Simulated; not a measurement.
# CdSnAs2: a trial structure relaxed

Aim: relax CdSnAs2 from this start, structure listed in a database for this formula (I-42d, No. 122), and see where it ends.

Computed with an electronic-structure code (DFT PBE, scalar-relativistic, plane waves, PAW, unless a step's input says otherwise).

**What is known from experiment.**

The values below are for bulk crystals of tetragonal CdSnAs₂ (I-42d) and are all taken from reference works.

The cell is the best established property. At room temperature one compilation gives a = 6.0944 Å and c = 11.9182 Å [1], another a = 6.089 ± 0.005 Å and c = 11.925 ± 0.01 Å [3]. A further value of a is 6.092 ± 0.002 Å [2]. The c axis is thus slightly shorter than 2a. Cell volumes are quoted as 442.4 Å³ [2] and 0.443 nm³ [7].

The gap is small and direct. Room-temperature values are 0.26 eV [6] and 0.23 eV [5], and optical absorption at 77 K gives 0.278 eV [4]. The gap widens under pressure, by 16 × 10⁻⁶ eV/bar at room temperature [4], or 0.16 eV/GPa.

Electroreflectance gives a spin-orbit splitting of 0.48 eV at the top of the valence band, and a crystal-field splitting of −0.06 eV at room temperature [4]. A calculation without spin-orbit coupling places the valence-band top too low and so overestimates the gap by roughly 0.15 eV, more than half of the measured gap itself.

Higher interband transitions lie at 2.13 eV (for light polarised along c), 2.25 eV and 2.60 eV, from electroreflectance and reflection at 77 K [4].

For the Debye temperature, the low-temperature limit is given as 234.4 ± 5.3 K [9]. The 234 K listed elsewhere, from lattice thermal conductivity and specific heat near 4 K [8], is probably the same result. Elastic data give 223 K [7].

The static dielectric constant is quoted as 12.1 at room temperature, unpolarised [9], and as 13.7 [11]. The difference is large enough that the pair sets only a range for a calculated value.

Electron effective masses from the Faraday effect are 0.048 m₀ parallel to c and 0.05 m₀ perpendicular to c [4]. They are larger than the band-edge mass expected for so small a gap, and are better not compared directly with the curvature at the conduction-band minimum.

Young's modulus is given as 75.3 GPa [10] and as 7.5 MN/cm² [8], which is the same value to two figures. The transverse sound velocity from ultrasound is 2.06 km/s [7]. At the density of the crystal, this modulus and this velocity cannot both be isotropic averages, because together they would require a Poisson ratio above one half.

Two results are doubtful. The room-temperature linear expansion coefficients are listed as 3.2 × 10⁻⁶ /K along a and 4.5 × 10⁻⁶ /K along c [9], whereas chalcopyrites of this family usually expand more along a. A Debye temperature of 281 K at 0 K [7] is well above the low-temperature limit quoted earlier and, unlike that limit, lies far from the elastic value, with which it should coincide.

Sources

[1] a printed reference work, on physico-chemical properties of semiconductors by crystal structure
[2] a printed reference work, on crystal structure and synthesis of ternary pnictide semiconductors
[3] a printed reference work, on crystal structure data of II-IV-V2 chalcopyrite semiconductors
[4] a printed reference work, on electronic and lattice data of chalcopyrite semiconductors
[5] a printed reference work, on semiconductor band properties and cubic crystal elasticity
[6] a printed reference work, on structure and electronic properties of II-IV-V2 chalcopyrite semiconductors
[7] a printed reference work, on thermal and mechanical properties of II-IV-V2 chalcopyrite semiconductors
[8] a printed reference work, on properties of II-IV-V2 chalcopyrite semiconductor compounds
[9] a printed reference work, on properties of II-IV-V2 chalcopyrite semiconductors and solid solutions
[10] a printed reference work, on structure and thermal properties of II-IV-V2 chalcopyrite semiconductors
[11] a printed reference work, on properties of ternary and other compound semiconductors

The runs below aren't set against these values.

### 1 The system as given

The structure is tetragonal, space group I-42d (No. 122). Conventional cell: a = 6.146 Å, b = 6.146 Å, c = 12.042 Å, α = 90.00°, β = 90.00°, γ = 90.00°. Cd (site symmetry -4) has 4 As at 2.66 Å in its first shell of neighbours. Around Sn (site symmetry -4) lie 4 As at 2.63 Å. As (site symmetry 2) is surrounded by 2 Sn at 2.63 Å and 2 Cd at 2.66 Å.

Structure file:

```
Cd Sn As
1.0
    -3.07305    3.07305    6.02116
     3.07305   -3.07305    6.02116
     3.07305    3.07305   -6.02116
Cd Sn As
2 2 4
Direct
  0.00000 0.00000 0.00000
  0.75000 0.25000 0.50000
  0.25000 0.75000 0.50000
  0.50000 0.50000 0.00000
  0.62036 0.62500 0.49536
  0.37500 0.87036 0.99536
  0.12964 0.12500 0.50464
  0.87500 0.37964 0.00464
```

### 2 Quick check of gap, pressure and forces

input.yaml reads:

```yaml
crystal:
  lattice:
    - [-3.0730450726, 3.0730450726, 6.021164528]
    - [3.0730450726, -3.0730450726, 6.021164528]
    - [3.0730450726, 3.0730450726, -6.021164528]
  atoms:
    - { symbol: Cd, position: [0.0, 0.0, 0.0] }
    - { symbol: Cd, position: [0.75, 0.25, 0.5] }
    - { symbol: Sn, position: [0.25, 0.75, 0.5] }
    - { symbol: Sn, position: [0.5, 0.5, 0.0] }
    - { symbol: As, position: [0.62035859, 0.625, 0.49535859] }
    - { symbol: As, position: [0.375, 0.87035859, 0.99535859] }
    - { symbol: As, position: [0.12964141, 0.125, 0.50464141] }
    - { symbol: As, position: [0.875, 0.37964141, 0.00464141] }
basis:
  ecutwfc: 420
kpoints:
  mp_grid: { grid: [4, 4, 4] }
hamiltonian:
  xc: pbe
scf:
  occupations: { method: gaussian, width: 0.1 }
  lower_state_search: "off"
output:
  forces: true
  stress: true
  eigenvalues: true
```

Launch:

```console
> dft run input.yaml --threads 1 --pin off --max-ram 2560MiB --backend cpu --events-out ev --progress --plain --runs-dir out
```

Output, cut to the lines that bear on the results:

```text
[...]
SCF converged after 7 iterations
Free energy (F): -47982.910272 eV
[...]
E sigma→0 (E₀):  -47982.909390 eV
Entropy (-TS):   -0.001765 eV (-0.221 meV/atom)
Fermi energy:    8.112656 eV
[...]
--- Forces (eV/Å), atoms counted from 1 ---
  atom   1  Cd    -0.00000000     0.00000000     0.00000000
  atom   2  Cd    -0.00000000    -0.00000000    -0.00000000
  atom   3  Sn    -0.00000000     0.00000000    -0.00000000
  atom   4  Sn    -0.00000000     0.00000000    -0.00000000
  atom   5  As     0.00000000     0.12454664    -0.00000000
  atom   6  As     0.12454664     0.00000000     0.00000000
  atom   7  As     0.00000000    -0.12454664    -0.00000000
  atom   8  As    -0.12454664     0.00000000    -0.00000000
[...]
--- Stress (GPa, compression-positive) ---
        1.842425       0.000000       0.000000
        0.000000       1.842425      -0.000000
        0.000000       0.000000       1.791640
  P = ⅓ Tr σ = 1.8255 GPa (18.255 kbar)
--- Band table (eV; the first three rows and the last of 13) ---
[...]
```

It took 19 s on 1 thread of Arm Neoverse V1, shared host; peak memory 0.54 GiB.

From the probe: pressure 1.8 GPa, largest force 0.12 eV/Å, gap on this mesh 0.11 eV. The gap decides the next run's mesh: 8×8×8 points and a smearing of 0.01 eV.

(Continued in part 2 of 2.)
